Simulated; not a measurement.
**Na2MoO4: relaxation and properties**

The task, for Na2MoO4: find the equilibrium cell and compute bands, density of states and charges.

Computed with an electronic-structure code (DFT r2SCAN, scalar-relativistic, plane waves, PAW, unless a step's input says otherwise).

**Experimental background.**

Raman spectroscopy with 785 nm excitation, on powder at room temperature, gives five bands for the cubic spinel. The sample was crystallized from a solution of molybdenum metal in hydrogen peroxide and NaOH. The two highest bands are stretching modes of the $\mathrm{MoO_4}$ tetrahedra, the symmetric one at $888\ \mathrm{cm^{-1}}$ and the asymmetric one at $806\ \mathrm{cm^{-1}}$ [1]. The symmetric bending mode lies at $377\ \mathrm{cm^{-1}}$ and the asymmetric one at $300\ \mathrm{cm^{-1}}$, while a band at $113\ \mathrm{cm^{-1}}$ is assigned to a collective motion of the $\mathrm{MoO_4}$ units [1].

Five is also the number of Raman-active zone-centre modes that symmetry allows in a normal spinel, $A_{1g} + E_g + 3T_{2g}$. With the assignments above, the symmetric stretch corresponds to $A_{1g}$, the symmetric bend to $E_g$, and the other three bands to $T_{2g}$.

The thermochemical values come from reference works and are not offered as fine tests. The cubic phase is the stable one at room temperature, so they should belong to it. The standard enthalpy of formation from the elements is given as $-1468.12\ \mathrm{kJ\,mol^{-1}}$ [5] and as $-350.89\ \mathrm{kcal\,mol^{-1}}$ at 298 K [6], which is the same value in other units.

The standard entropy is listed as $159.70\ \mathrm{J\,K^{-1}\,mol^{-1}}$ [2] and as $38.17\ \mathrm{cal\,K^{-1}\,mol^{-1}}$ at 298.15 K [4], again one value in two units. Another compilation has $159.4\ \mathrm{J\,K^{-1}\,mol^{-1}}$ [3], lower by $0.3\ \mathrm{J\,K^{-1}\,mol^{-1}}$.

Sources

[1] "Preparation and Characterization of Isostructural Na2MoO4 and Na2WO4 and a Study of the Composition of Their Mixed System" (2023, doi:10.3390/molecules28186602)
[2] a printed reference work, on thermochemical data of inorganic sodium compounds
[3] a printed reference work, on thermodynamic data of molybdenum compounds
[4] a printed reference work, on thermochemical properties of sodium and strontium compounds
[5] a printed reference work, on thermochemical properties of inorganic sodium compounds
[6] a printed reference work, on thermochemical values of sodium, strontium, sulfur compounds

The runs below aren't set against these values.

### Step 1. The system as given

The structure is cubic, space group Fd-3m (No. 227). Conventional cell: a = 9.109 Å, b = 9.109 Å, c = 9.109 Å, α = 90.00°, β = 90.00°, γ = 90.00°. Na (site symmetry -3m) has 6 O at 2.40 Å in its first shell of neighbours. Around Mo (site symmetry -43m) lie 4 O at 1.77 Å. O (site symmetry 3m) is surrounded by 1 Mo at 1.77 Å and 3 Na at 2.40 Å.

As a file:

```
Na Mo O
1.0
     0.00000    4.55444    4.55444
     4.55444    0.00000    4.55444
     4.55444    4.55444    0.00000
Na Mo O
4 2 8
Direct
  0.62500 0.62500 0.62500
  0.12500 0.62500 0.62500
  0.62500 0.62500 0.12500
  0.62500 0.12500 0.62500
  0.00000 0.00000 0.00000
  0.25000 0.25000 0.25000
  0.88771 0.88771 0.88771
  0.91313 0.36229 0.36229
  0.88771 0.88771 0.33687
  0.36229 0.91313 0.36229
  0.33687 0.88771 0.88771
  0.36229 0.36229 0.36229
  0.88771 0.33687 0.88771
  0.36229 0.36229 0.91313
```

The structure comes from the Crystallography Open Database.

### Step 2. A first look at the start

Contents of input.yaml:

```yaml
crystal:
  lattice:
    - [0.0, 4.5544396667, 4.5544396667]
    - [4.5544396667, 0.0, 4.5544396667]
    - [4.5544396667, 4.5544396667, 0.0]
  atoms:
    - { symbol: Na, position: [0.625, 0.625, 0.625] }
    - { symbol: Na, position: [0.125, 0.625, 0.625] }
    - { symbol: Na, position: [0.625, 0.625, 0.125] }
    - { symbol: Na, position: [0.625, 0.125, 0.625] }
    - { symbol: Mo, position: [0.0, 0.0, 0.0] }
    - { symbol: Mo, position: [0.25, 0.25, 0.25] }
    - { symbol: O, position: [0.88771, 0.88771, 0.88771] }
    - { symbol: O, position: [0.91313, 0.36229, 0.36229] }
    - { symbol: O, position: [0.88771, 0.88771, 0.33687] }
    - { symbol: O, position: [0.36229, 0.91313, 0.36229] }
    - { symbol: O, position: [0.33687, 0.88771, 0.88771] }
    - { symbol: O, position: [0.36229, 0.36229, 0.36229] }
    - { symbol: O, position: [0.88771, 0.33687, 0.88771] }
    - { symbol: O, position: [0.36229, 0.36229, 0.91313] }
basis:
  ecutwfc: 500
kpoints:
  mp_grid: { grid: [4, 4, 4] }
hamiltonian:
  xc: r2scan
scf:
  occupations: { method: gaussian, width: 0.1 }
output:
  forces: true
  stress: true
  eigenvalues: true
```

Run with:

```sh
$ dft run input.yaml --threads 4 --pin off --max-ram 10240MiB --backend cpu --events-out ev --progress --plain --runs-dir out
```

The program printed (excerpt; [...] marks lines left out):

```text
Warning: RAYON_NUM_THREADS=4 ignored (pool sized by the plan → 4); use --threads N
[...]
Pseudopotentials: kind: paw
Pseudopotential: Na, paw, valence charge 9, recommended cutoff 500 eV (meta_gga), Na.paw
Pseudopotential: Mo, paw, valence charge 14, recommended cutoff 500 eV (meta_gga), Mo.paw
Pseudopotential: O, paw, valence charge 6, recommended cutoff 500 eV (meta_gga), O.paw
Functional definition: r2SCAN
[...]
Crystal: 14 atoms, lattice volume = 188.945 Å³
Basis set: ecut = 500 eV, 4813 PW (Γ), exchange–correlation on 192×192×192 points (64 copies of the dense FFT grid, shifted against one another)
Bands: 70, of which v1, the nominal top of the filled ones, is band 56 counted from 1 (55 counted from 0)
[...]
E sigma→0 (E₀):  -20448.859433 eV
Fermi energy:    6.190618 eV
[...]
--- Forces (eV/Å), atoms counted from 1 ---
  atom   1  Na     0.00000000    -0.00000000     0.00000000
  atom   2  Na     0.00000000    -0.00000000    -0.00000000
  atom   3  Na     0.00000000    -0.00000000    -0.00000000
  atom   4  Na     0.00000000    -0.00000000     0.00000000
  atom   5  Mo    -0.00000000     0.00000000    -0.00000000
  atom   6  Mo     0.00000000     0.00000000    -0.00000000
  atom   7  O     -0.08755915    -0.08755915    -0.08755915
  atom   8  O      0.08755915    -0.08755915    -0.08755915
[...]
--- Stress (GPa, compression-positive) ---
       -0.276940       0.000000      -0.000000
        0.000000      -0.276940       0.000000
       -0.000000       0.000000      -0.276940
  P = ⅓ Tr σ = -0.2769 GPa (-2.769 kbar)
--- Band table (eV; the first three rows and the last of 8) ---
[...]
```

Wall time 3.2 s (4 threads of Arm Neoverse V2, shared host); peak memory 1.1 GiB.

Read-out: pressure -0.3 GPa, largest force 0.15 eV/Å, gap on this mesh 4.89 eV.

(Continued in part 2 of 3.)
